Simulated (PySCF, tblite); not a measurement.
# CO2: fragmentation of the cation

Aim: compute the fragmentation of the cation of CO2 (`O=C=O`).

Programs: tblite 0.8.0 and PySCF 2.14.0, with routines of our own; each step states its level. Atoms count from 0.

**What was measured.**

High-resolution infrared absorption of the gas in a long-path cell gives band centres for ¹²C¹⁶O₂ of 1932.477 ± 0.004 cm⁻¹ (3ν₂) and 2076.890 ± 0.003 cm⁻¹ (ν₁+ν₂), two levels mixed by Fermi resonance [2]. The second lies a few hundredths of a cm⁻¹ above the position calculated in the same paper from earlier constants [2], more than its quoted error but immaterial for electronic structure. In ¹³C¹⁶O₂ the ν₁+ν₂ band is at 2037.093 ± 0.006 cm⁻¹ [2]. Hot bands of ¹²C¹⁶O₂, which are differences between excited levels, lie at 2093.356 ± 0.004 and 2129.769 ± 0.005 cm⁻¹ [2].

Rotational constants of the excited ¹²C¹⁶O₂ levels, for the c and d components of the l-doublets, are 0.390723 and 0.391677 cm⁻¹ (3ν₂) and 0.390377 and 0.391311 cm⁻¹ (ν₁+ν₂) [2]. The c component of ν₁+ν₂ in ¹³C¹⁶O₂ has 0.39004 cm⁻¹ [2], almost unchanged because carbon sits at the centre of mass. None of these is an equilibrium constant.

Coherent Raman spectra taken in a laminar methane/air diffusion flame show the ν₁/2ν₂ Fermi dyad at 1285 and 1388 cm⁻¹, with hot-band peaks at 1265 and 1409 cm⁻¹ [13]. Neither main peak is a pure symmetric stretch; the harmonic frequency falls between them.

Reference works give a C=O length of 1.162 Å from spectroscopy [9], an average dipole polarizability of 2.911 × 10⁻²⁴ cm³ [11] and a proton affinity of 540.5 kJ/mol [12]. For the gas they give a formation enthalpy of −94.1 kcal/mol at 298 K [4], a standard entropy of 213.6 J/(mol K) [14] and a room-temperature Cv of 6.86 cal/(mol K) [5].

Oxygen K-edge energies come from photoion yield, calibrated on X-ray emission of helium-like nitrogen, and carry ±0.04 eV. The main resonance is a barely resolved blend, fitted with O 1s→π* at 535.334 eV and a component tentatively assigned to 3sσ at 535.582 eV [3]. Rydberg peaks follow at 538.487 eV (3pπu) and 539.595 eV (3dπg) [8]. Between them, 538.720 eV is a blend of 3pσu and 3pπu, while 538.908 and 539.197 eV are both assigned to 4sσg with 3pσu [3], so these three test single transitions less sharply.

Complexation energies converted from infrared enthalpies in liquid argon are −19.8 ± 0.8 kJ/mol with trimethylamine, averaged over ¹²CO₂ and ¹³CO₂ [10], and −16.6 ± 0.8 kJ/mol with dimethyl ether, quoted from earlier work [10].

Two-photon photoelectron spectra from an X-ray laser put the double core-hole ionisation potentials at 1173.2 ± 1.6 eV (both holes in one O 1s shell) and 848.6 ± 1.6 eV (one each in O 1s and C 1s) [6]. Electron coincidence measurements place the former 3.75 ± 0.4 eV below its counterpart in CO [7].

The most doubtful value is the change of ¹³C shielding caused by helium at room temperature, 2.47 ± 0.21 ppm mL/mol after subtraction of an estimated bulk susceptibility term [1]. It stands well above the calculation in the same paper [1], by more than the errors given for the two.

Sources

[1] "Weak intermolecular interactions in gas-phase NMR" (2011, arXiv:1107.5261)
[2] "Absorption Bands of Carbon Dioxide From 5.3 to 4.6 Microns" (1963, doi:10.6028/jres.067A.020)
[3] "A new benchmark of soft X-ray transition energies of Ne, CO2, and SF6: paving a pathway towards ppm accuracy" (2022, doi:10.1140/epjd/s10053-022-00355-0)
[4] a printed reference work, on thermochemistry and bonding of p-block element oxides
[5] a printed reference work, on kinetic theory and specific heats of gases
[6] "Experimental Verification of the Chemical Sensitivity of Two-Site Double Core-Hole States Formed by an X-ray FEL" (2012, arXiv:1205.0423)
[7] "Specific chemical bond relaxation unravelled by analysis of shake-up satellites in the oxygen single site double core hole spectrum of CO$_2$" (2021, arXiv:2105.13918)
[8] "A new benchmark of soft X-ray transition energies of Ne, CO$_2$, and SF$_6$: paving a pathway towards ppm accuracy" (2022, arXiv:2203.03725)
[9] a printed reference work, on spectroscopic constants of small gas molecules
[10] "A Combined Experimental/Quantum-Chemical Study of Tetrel, Pnictogen, and Chalcogen Bonds of Linear Triatomic Molecules" (2021, doi:10.3390/molecules26226767)
[11] a printed reference work, on average electric dipole polarizabilities of molecules
[12] a printed reference work, on gas-phase proton affinities of small molecules
[13] "The ro-vibrational $\nu_2$ mode spectrum of methane investigated by ultrabroadband coherent Raman spectroscopy" (2023, arXiv:2307.12740)
[14] a printed reference work, on thermochemical and physical properties of inorganic compounds

Compared below:

From a printed reference work, monograph, for the gas of CO2: ionisation energy 13.8 eV (vertical).

The runs below are set against these values where they give the same quantity.

## 1. The starting structure

3 atoms, charge 0, multiplicity 1; geometry from: start built from the parent or by distance geometry.

## 2. Geometry optimisation with GFN2-xTB

Job settings and geometry (Å):

```
{"job": {"kind": "relax", "xc": "GFN2-xTB", "basis": "xTB"}, "charge": 0, "multiplicity": 1}
O     -1.233600     0.164200    -0.005300
C     -0.008300     0.112700    -0.023000
O      1.264900     0.028500     0.003200
```

Launch:

```bash
$ OMP_NUM_THREADS=1 python redox_run.py task.json out
```

This one command runs all jobs of the session in turn.

Standard output:

```text
step      E/eV     max force
  0    -279.38740   10.001
  1    -280.37934    6.484
  2    -280.01268   15.257
  3    -280.40733    3.535
  4    -280.47841    3.049
  5    -280.50669    0.216
  6    -280.50711    0.063
  7    -280.50720    0.040
  8    -280.50727    0.026
  9    -280.50727    0.007
```

Along the way: (the energy doesn't fall at every step)

```
step  energy from step 0 (eV)  largest force (eV/Å)
   0                   0.0000               10.0009
   1                  -0.9919                6.4837
   2                  -0.6253               15.2571
   3                  -1.0199                3.5345
   4                  -1.0910                3.0488
   5                  -1.1193                0.2158
   6                  -1.1197                0.0628
   7                  -1.1198                0.0397
   8                  -1.1199                0.0262
   9                  -1.1199                0.0070
```

Close pairs (by a distance rule), those that changed most:

| bond | before (Å) | after (Å) | change (Å) |
| --- | --- | --- | --- |
| C1–O2 | 1.276 | 1.144 | -0.133 |
| O0–C1 | 1.227 | 1.144 | -0.083 |

The next job starts from the end point, and lists it.

## 3. Vibrational analysis with GFN2-xTB

Job settings and geometry (Å):

```
{"job": {"kind": "ir", "xc": "GFN2-xTB", "basis": "xTB"}, "charge": 0, "multiplicity": 1}
O     -1.134265     0.163741    -0.012148
C      0.007662     0.101776    -0.008368
O      1.149565     0.039813    -0.004591
```

Standard output:

```text
mode    cm-1     km/mol
  1     600.6     68.74
  2     600.6     68.74
  3    1425.3      0.00
  4    2594.8   1047.41
ZPE 31.230  H(298)-E 40.762  G(298)-E -23.141 kJ/mol  S 214.33 J/(mol K)
```

Which atoms move in the most intense modes:

```
cm⁻¹  km/mol                      atoms
 601    68.7  C1 73 %, O2 14 %, O0 14 %
 601    68.7  C1 73 %, O2 14 %, O0 14 %
2595  1047.4  C1 73 %, O2 14 %, O0 14 %
```

## 4. Relaxing the molecule at PBE0-D3(BJ)/def2-SVP

Job settings and geometry (Å):

```
{"job": {"xc": "PBE0", "basis": "def2-SVP", "d3": "d3bj", "grid": 1, "kind": "geom"}, "charge": 0, "multiplicity": 1}
O     -1.134265     0.163741    -0.012148
C      0.007662     0.101776    -0.008368
O      1.149565     0.039813    -0.004591
```

Standard output:

```text
step   0  E = -188.24312136  max force = 0.037766
step   1  E = -188.24422032  max force = 0.001420
step   2  E = -188.24422195  max force = 0.000092
optimisation converged
```

It took 1.2 s on 1 thread of Arm Neoverse V1, shared host.

Step by step:

```csv
step,energy from step 0 (eV),largest force component (eV/Å)
0,0.0000,1.9420
1,-0.0299,0.0730
2,-0.0299,0.0047
```

Distances of close pairs at the start and the end, largest changes first:

```csv
bond,before (Å),after (Å),change (Å)
C1–O2,1.144,1.159,+0.016
O0–C1,1.144,1.159,+0.016
```

The next job starts from the end point, and lists it.

```csv
at the end point,value
point group (found at 0.08 Å tolerance),Dinfh
"rotational constants (GHz, main isotopes)","11.755, 11.755"
dipole moment (D),0.00
```

## 5. Harmonic vibrations (CO2): PBE0-D3(BJ)/def2-SVP

Job settings and geometry (Å):

```
{"job": {"xc": "PBE0", "basis": "def2-SVP", "d3": "d3bj", "grid": 2, "kind": "hessian"}, "charge": 0, "multiplicity": 1}
O     -1.150141     0.163743    -0.012205
C      0.007499     0.102015    -0.008349
O      1.165122     0.040287    -0.004493
```

Standard output:

```text
coarse grid: 3264 points
cycle   1  E = -188.0722581558  dE =  6.158e-01  |g| = 8.449e-01  |ddm| = 2.255e+00
cycle   2  E = -187.8418390360  dE =  2.304e-01  |g| = 1.423e+00  |ddm| = 1.320e+00
cycle   3  E = -188.2050535940  dE = -3.632e-01  |g| = 2.158e-02  |ddm| = 8.550e-01
cycle   4  E = -188.2051453860  dE = -9.179e-05  |g| = 8.507e-03  |ddm| = 2.846e-02
cycle   5  E = -188.2051611070  dE = -1.572e-05  |g| = 1.625e-03  |ddm| = 8.730e-03
cycle   6  E = -188.2051615158  dE = -4.088e-07  |g| = 2.740e-04  |ddm| = 8.690e-04
final grid: 33624 points
cycle   7  E = -188.2442126137  dE =  5.876e-06  |g| = 1.065e-02  |ddm| = 1.439e-02
cycle   8  E = -188.2441792395  dE =  3.337e-05  |g| = 1.738e-02  |ddm| = 1.565e-02
cycle   9  E = -188.2442324854  dE = -5.325e-05  |g| = 4.443e-04  |ddm| = 9.909e-03
cycle  10  E = -188.2442325141  dE = -2.861e-08  |g| = 2.585e-04  |ddm| = 4.425e-04
cycle  11  E = -188.2442325269  dE = -1.280e-08  |g| = 2.997e-05  |ddm| = 1.683e-04
cycle  12  E = -188.2442325270  dE = -1.749e-10  |g| = 9.844e-07  |ddm| = 2.012e-05
cycle  13  E = -188.2442325270  dE = -1.108e-12  |g| = 6.627e-08  |ddm| = 1.149e-06
converged SCF energy = -188.2442325270

mode    cm-1
  1     667.3
  2     667.3
  3    1414.7
  4    2517.5
ZPE 31.503  H(298)-E 40.862  G(298)-E -22.856 kJ/mol  S 213.71 J/(mol K)
```

Run time: 4 s. Hardware: 1 thread of Arm Neoverse V1, shared host.

Zero-point energy 31.50 kJ/mol (xTB gave 31.23).

## 6. Optimising the geometry with GFN2-xTB

This step treats CO2+ (doublet), labelled `O=C=[O+]` (the label fixes atoms and charge, not where charge and spin sit).

Job settings and geometry (Å):

```
{"job": {"kind": "relax", "xc": "GFN2-xTB", "basis": "xTB"}, "charge": 1, "multiplicity": 2}
O     -1.133900     0.157600    -0.017500
C     -0.003200     0.110700    -0.031400
O      1.182600     0.032700    -0.001300
```

Standard output:

```text
step      E/eV     max force
  0    -260.96415    3.600
  1    -260.86007    6.909
  2    -261.02330    0.550
  3    -261.02532    0.255
  4    -261.02606    0.138
  5    -261.02646    0.120
  6    -261.02671    0.034
  7    -261.02672    0.006
```

Step by step: (the energy doesn't fall at every step)

```csv
step,energy from step 0 (eV),largest force (eV/Å)
0,0.0000,3.6005
1,0.1041,6.9094
2,-0.0591,0.5500
3,-0.0612,0.2550
4,-0.0619,0.1379
5,-0.0623,0.1203
6,-0.0626,0.0340
7,-0.0626,0.0060
```

Distances of close pairs at the start and the end, largest changes first:

```
 bond  before (Å)  after (Å)  change (Å)
C1–O2       1.189      1.151      -0.037
O0–C1       1.132      1.151      +0.020
```

The end geometry stands in the next job.

## 7. Harmonic vibrations with GFN2-xTB

Job settings and geometry (Å):

```
{"job": {"kind": "ir", "xc": "GFN2-xTB", "basis": "xTB"}, "charge": 1, "multiplicity": 2}
O     -1.134616     0.162198    -0.024528
C      0.015171     0.100311    -0.016702
O      1.164887     0.038460    -0.008924
```

Standard output:

```text
mode    cm-1     km/mol
  1     544.7     43.89
  2     544.7     43.94
  3    1386.6      0.00
  4    2059.8     62.35
ZPE 27.130  H(298)-E 36.842  G(298)-E -30.803 kJ/mol  S 226.88 J/(mol K)
```

Which atoms move in the most intense modes:

```
cm⁻¹  km/mol                      atoms
 545    43.9  C1 73 %, O2 14 %, O0 14 %
 545    43.9  C1 73 %, O2 14 %, O0 14 %
2060    62.4  C1 73 %, O2 14 %, O0 14 %
```

## 8. Geometry optimisation at PBE0-D3(BJ)/def2-SVP

This step treats CO2+ (doublet), labelled `O=C=[O+]` (the label fixes atoms and charge, not where charge and spin sit).

Job settings and geometry (Å):

```
{"job": {"xc": "PBE0", "basis": "def2-SVP", "d3": "d3bj", "grid": 1, "kind": "geom"}, "charge": 1, "multiplicity": 2}
O     -1.134616     0.162198    -0.024528
C      0.015171     0.100311    -0.016702
O      1.164887     0.038460    -0.008924
```

Standard output:

```text
step   0  E = -187.73763915  max force = 0.041740
step   1  E = -187.73909138  max force = 0.000454
step   2  E = -187.73909154  max force = 0.000029
optimisation converged
```

It took 1.6 s on 1 thread of Arm Neoverse V1, shared host.

Along the way:

| step | energy from step 0 (eV) | largest force component (eV/Å) |
| --- | --- | --- |
| 0 | 0.0000 | 2.1464 |
| 1 | -0.0395 | 0.0233 |
| 2 | -0.0395 | 0.0015 |

Distances of close pairs at the start and the end, largest changes first:

```csv
bond,before (Å),after (Å),change (Å)
C1–O2,1.151,1.170,+0.019
O0–C1,1.151,1.170,+0.019
```

The end geometry stands in the next job.

| at the end point | value |
| --- | --- |
| point group (found at 0.08 Å tolerance) | Dinfh |
| rotational constants (GHz, main isotopes) | 11.536, 11.536 |
| ⟨S²⟩ | 0.788 |

## 9. Harmonic vibrations (CO₂+ (doublet), O=C=[O+]): PBE0-D3(BJ)/def2-SVP

Job settings and geometry (Å):

```
{"job": {"xc": "PBE0", "basis": "def2-SVP", "d3": "d3bj", "grid": 2, "kind": "hessian"}, "charge": 1, "multiplicity": 2}
O     -1.153388     0.163063    -0.024647
C      0.015145     0.100317    -0.016766
O      1.183661     0.037579    -0.008886
```

Standard output:

```text
coarse grid: 3264 points
cycle   1  E = -187.6004334152  dE =  1.045e+00  |g| = 4.466e-01  |ddm| = 1.627e+00
cycle   2  E = -187.5030686661  dE =  9.736e-02  |g| = 7.184e-01  |ddm| = 8.304e-01
cycle   3  E = -187.6973007398  dE = -1.942e-01  |g| = 6.867e-02  |ddm| = 4.900e-01
cycle   4  E = -187.6994105980  dE = -2.110e-03  |g| = 1.462e-02  |ddm| = 5.587e-02
cycle   5  E = -187.6997424820  dE = -3.319e-04  |g| = 3.965e-03  |ddm| = 2.577e-02
cycle   6  E = -187.6997776788  dE = -3.520e-05  |g| = 1.279e-03  |ddm| = 1.085e-02
cycle   7  E = -187.6997772694  dE =  4.093e-07  |g| = 2.013e-03  |ddm| = 2.139e-03
final grid: 33624 points
cycle   8  E = -187.7390744193  dE =  1.181e-05  |g| = 8.307e-03  |ddm| = 1.067e-02
cycle   9  E = -187.7389780747  dE =  9.634e-05  |g| = 1.757e-02  |ddm| = 1.493e-02
cycle  10  E = -187.7390979267  dE = -1.199e-04  |g| = 2.874e-03  |ddm| = 1.086e-02
cycle  11  E = -187.7391012068  dE = -3.280e-06  |g| = 1.991e-04  |ddm| = 1.723e-03
cycle  12  E = -187.7391012402  dE = -3.339e-08  |g| = 8.134e-05  |ddm| = 2.353e-04
cycle  13  E = -187.7391012524  dE = -1.222e-08  |g| = 9.158e-06  |ddm| = 2.032e-04
cycle  14  E = -187.7391012526  dE = -1.630e-10  |g| = 7.793e-07  |ddm| = 2.549e-05
cycle  15  E = -187.7391012526  dE = -4.547e-13  |g| = 2.847e-07  |ddm| = 1.754e-06
converged SCF energy = -187.7391012526

mode    cm-1
  1     467.3
  2     571.4
  3    1349.1
  4    1488.1
ZPE 23.183  H(298)-E 33.015  G(298)-E -34.898 kJ/mol  S 227.78 J/(mol K)
```

Wall time 7.3 s (1 thread of Arm Neoverse V1, shared host); peak memory 0.56 GiB.

Zero-point energy 23.18 kJ/mol (xTB gave 27.13).

## 10. Single point (CO₂): wB97X-D3(BJ)/def2-TZVP

Geometry: PBE0-D3(BJ)/def2-SVP.

Job settings and geometry (Å):

```
{"job": {"kind": "sp", "xc": "wB97X", "basis": "def2-TZVP", "d3": "d3bj", "grid": 2}, "charge": 0, "multiplicity": 1}
O     -1.150141     0.163743    -0.012205
C      0.007499     0.102015    -0.008349
O      1.165122     0.040287    -0.004493
```

Standard output:

```text
coarse grid: 3264 points
cycle   1  E = -188.5474535249  dE =  6.274e-01  |g| = 8.813e-01  |ddm| = 1.769e+00
cycle   2  E = -188.4997719670  dE =  4.768e-02  |g| = 1.111e+00  |ddm| = 8.204e-01
cycle   3  E = -188.6939698069  dE = -1.942e-01  |g| = 3.765e-02  |ddm| = 4.183e-01
cycle   4  E = -188.6942236633  dE = -2.539e-04  |g| = 1.123e-02  |ddm| = 2.805e-02
cycle   5  E = -188.6942543227  dE = -3.066e-05  |g| = 2.391e-03  |ddm| = 8.133e-03
cycle   6  E = -188.6942561590  dE = -1.836e-06  |g| = 4.215e-04  |ddm| = 2.349e-03
final grid: 33624 points
cycle   7  E = -188.6983283822  dE = -1.720e-05  |g| = 5.480e-03  |ddm| = 2.303e-02
cycle   8  E = -188.6983271940  dE =  1.188e-06  |g| = 6.095e-03  |ddm| = 3.934e-03
cycle   9  E = -188.6983326913  dE = -5.497e-06  |g| = 2.842e-04  |ddm| = 2.245e-03
cycle  10  E = -188.6983327072  dE = -1.585e-08  |g| = 7.677e-05  |ddm| = 1.791e-04
cycle  11  E = -188.6983327083  dE = -1.113e-09  |g| = 1.893e-05  |ddm| = 5.350e-05
converged SCF energy = -188.6983327083
```

It took 0.85 s on 1 thread of Arm Neoverse V1, shared host.

## 11. Single point (CO₂+ (doublet)): wB97X-D3(BJ)/def2-TZVP

Geometry: PBE0-D3(BJ)/def2-SVP, that of another charge or spin state.

Job settings and geometry (Å):

```
{"job": {"kind": "sp", "xc": "wB97X", "basis": "def2-TZVP", "d3": "d3bj", "grid": 2}, "charge": 1, "multiplicity": 2}
O     -1.150141     0.163743    -0.012205
C      0.007499     0.102015    -0.008349
O      1.165122     0.040287    -0.004493
```

Standard output:

```text
final grid: 33624 points
cycle   1  E = -188.1640747498  dE = -3.247e-02  |g| = 2.814e-01  |ddm| = 2.932e-01
cycle   2  E = -188.1627762709  dE =  1.298e-03  |g| = 2.843e-01  |ddm| = 2.195e-01
cycle   3  E = -188.1875035889  dE = -2.473e-02  |g| = 2.608e-02  |ddm| = 1.146e-01
cycle   4  E = -188.1879260556  dE = -4.225e-04  |g| = 8.721e-03  |ddm| = 1.763e-02
cycle   5  E = -188.1880845814  dE = -1.585e-04  |g| = 1.747e-03  |ddm| = 1.500e-02
cycle   6  E = -188.1880909327  dE = -6.351e-06  |g| = 3.831e-04  |ddm| = 3.459e-03
cycle   7  E = -188.1880911722  dE = -2.394e-07  |g| = 1.191e-04  |ddm| = 6.426e-04
cycle   8  E = -188.1880911993  dE = -2.711e-08  |g| = 3.835e-05  |ddm| = 2.026e-04
cycle   9  E = -188.1880912002  dE = -9.211e-10  |g| = 4.035e-05  |ddm| = 4.718e-05
converged SCF energy = -188.1880912002
```

It took 1.6 s on 1 thread of Arm Neoverse V1, shared host.

## 12. Single point (CO2): wB97X-D3(BJ)/def2-TZVP

Geometry: PBE0-D3(BJ)/def2-SVP, that of another charge or spin state.

Job settings and geometry (Å):

```
{"job": {"kind": "sp", "xc": "wB97X", "basis": "def2-TZVP", "d3": "d3bj", "grid": 2}, "charge": 0, "multiplicity": 1}
O     -1.153388     0.163063    -0.024647
C      0.015145     0.100317    -0.016766
O      1.183661     0.037579    -0.008886
```

Standard output:

```text
coarse grid: 3264 points
cycle   1  E = -188.5420947238  dE =  5.826e-01  |g| = 8.917e-01  |ddm| = 1.752e+00
cycle   2  E = -188.4846244073  dE =  5.747e-02  |g| = 1.148e+00  |ddm| = 8.408e-01
cycle   3  E = -188.6936837498  dE = -2.091e-01  |g| = 3.897e-02  |ddm| = 4.327e-01
cycle   4  E = -188.6939530242  dE = -2.693e-04  |g| = 1.179e-02  |ddm| = 2.842e-02
cycle   5  E = -188.6939867633  dE = -3.374e-05  |g| = 2.505e-03  |ddm| = 8.440e-03
cycle   6  E = -188.6939888394  dE = -2.076e-06  |g| = 4.450e-04  |ddm| = 2.471e-03
final grid: 33624 points
cycle   7  E = -188.6978382548  dE = -1.626e-05  |g| = 5.441e-03  |ddm| = 2.177e-02
cycle   8  E = -188.6978368546  dE =  1.400e-06  |g| = 6.147e-03  |ddm| = 3.918e-03
cycle   9  E = -188.6978424957  dE = -5.641e-06  |g| = 2.913e-04  |ddm| = 2.274e-03
cycle  10  E = -188.6978425120  dE = -1.634e-08  |g| = 7.077e-05  |ddm| = 1.775e-04
cycle  11  E = -188.6978425130  dE = -9.298e-10  |g| = 2.054e-05  |ddm| = 5.106e-05
converged SCF energy = -188.6978425130
```

It took 0.83 s on 1 thread of Arm Neoverse V1, shared host.

## 13. Single point (CO₂+ (doublet), O=C=[O+]): wB97X-D3(BJ)/def2-TZVP

Geometry: PBE0-D3(BJ)/def2-SVP.

Job settings and geometry (Å):

```
{"job": {"kind": "sp", "xc": "wB97X", "basis": "def2-TZVP", "d3": "d3bj", "grid": 2}, "charge": 1, "multiplicity": 2}
O     -1.153388     0.163063    -0.024647
C      0.015145     0.100317    -0.016766
O      1.183661     0.037579    -0.008886
```

Standard output:

```text
final grid: 33624 points
cycle   1  E = -188.1636066281  dE = -3.168e-02  |g| = 2.856e-01  |ddm| = 2.931e-01
cycle   2  E = -188.1610430605  dE =  2.564e-03  |g| = 2.953e-01  |ddm| = 2.248e-01
cycle   3  E = -188.1879446760  dE = -2.690e-02  |g| = 2.669e-02  |ddm| = 1.191e-01
cycle   4  E = -188.1883992187  dE = -4.545e-04  |g| = 9.084e-03  |ddm| = 1.805e-02
cycle   5  E = -188.1885767121  dE = -1.775e-04  |g| = 1.866e-03  |ddm| = 1.593e-02
cycle   6  E = -188.1885841974  dE = -7.485e-06  |g| = 4.170e-04  |ddm| = 3.762e-03
cycle   7  E = -188.1885844887  dE = -2.913e-07  |g| = 1.337e-04  |ddm| = 6.987e-04
cycle   8  E = -188.1885845228  dE = -3.404e-08  |g| = 5.965e-05  |ddm| = 2.293e-04
cycle   9  E = -188.1885845245  dE = -1.713e-09  |g| = 4.650e-05  |ddm| = 5.269e-05
converged SCF energy = -188.1885845245
```

Wall time 1.6 s (1 thread of Arm Neoverse V1, shared host).

## 14. Fragmentation of the cation: wB97X-D3(BJ)/def2-TZVP

This step combines the energies above: geometries from PBE0-D3(BJ)/def2-SVP, zero-point and thermal terms from PBE0-D3(BJ)/def2-SVP.

Job settings and geometry (Å):

```
{"job": {"kind": "ms", "cap": 8, "geom": {"xc": "PBE0", "basis": "def2-SVP", "d3": "d3bj", "grid": 1}, "hess": 1, "level": {"xc": "wB97X", "basis": "def2-TZVP", "d3": "d3bj"}}, "charge": 0, "multiplicity": 1}
O     -1.150141     0.163743    -0.012205
C      0.007499     0.102015    -0.008349
O      1.165122     0.040287    -0.004493
```

Standard output:

```text
fragmentation thresholds of the radical cation, wB97X-D3(BJ)/def2-TZVP // PBE0-D3(BJ)/def2-SVP
```

It took 19 s on 1 thread of Arm Neoverse V1, shared host.

In short:

| quantity | value |
| --- | --- |
| vertical ionisation | 13.88 eV |
| adiabatic ionisation | 13.78 eV |

No fragmentation channel was computed in this job.

(Continued in part 2 of 2.)
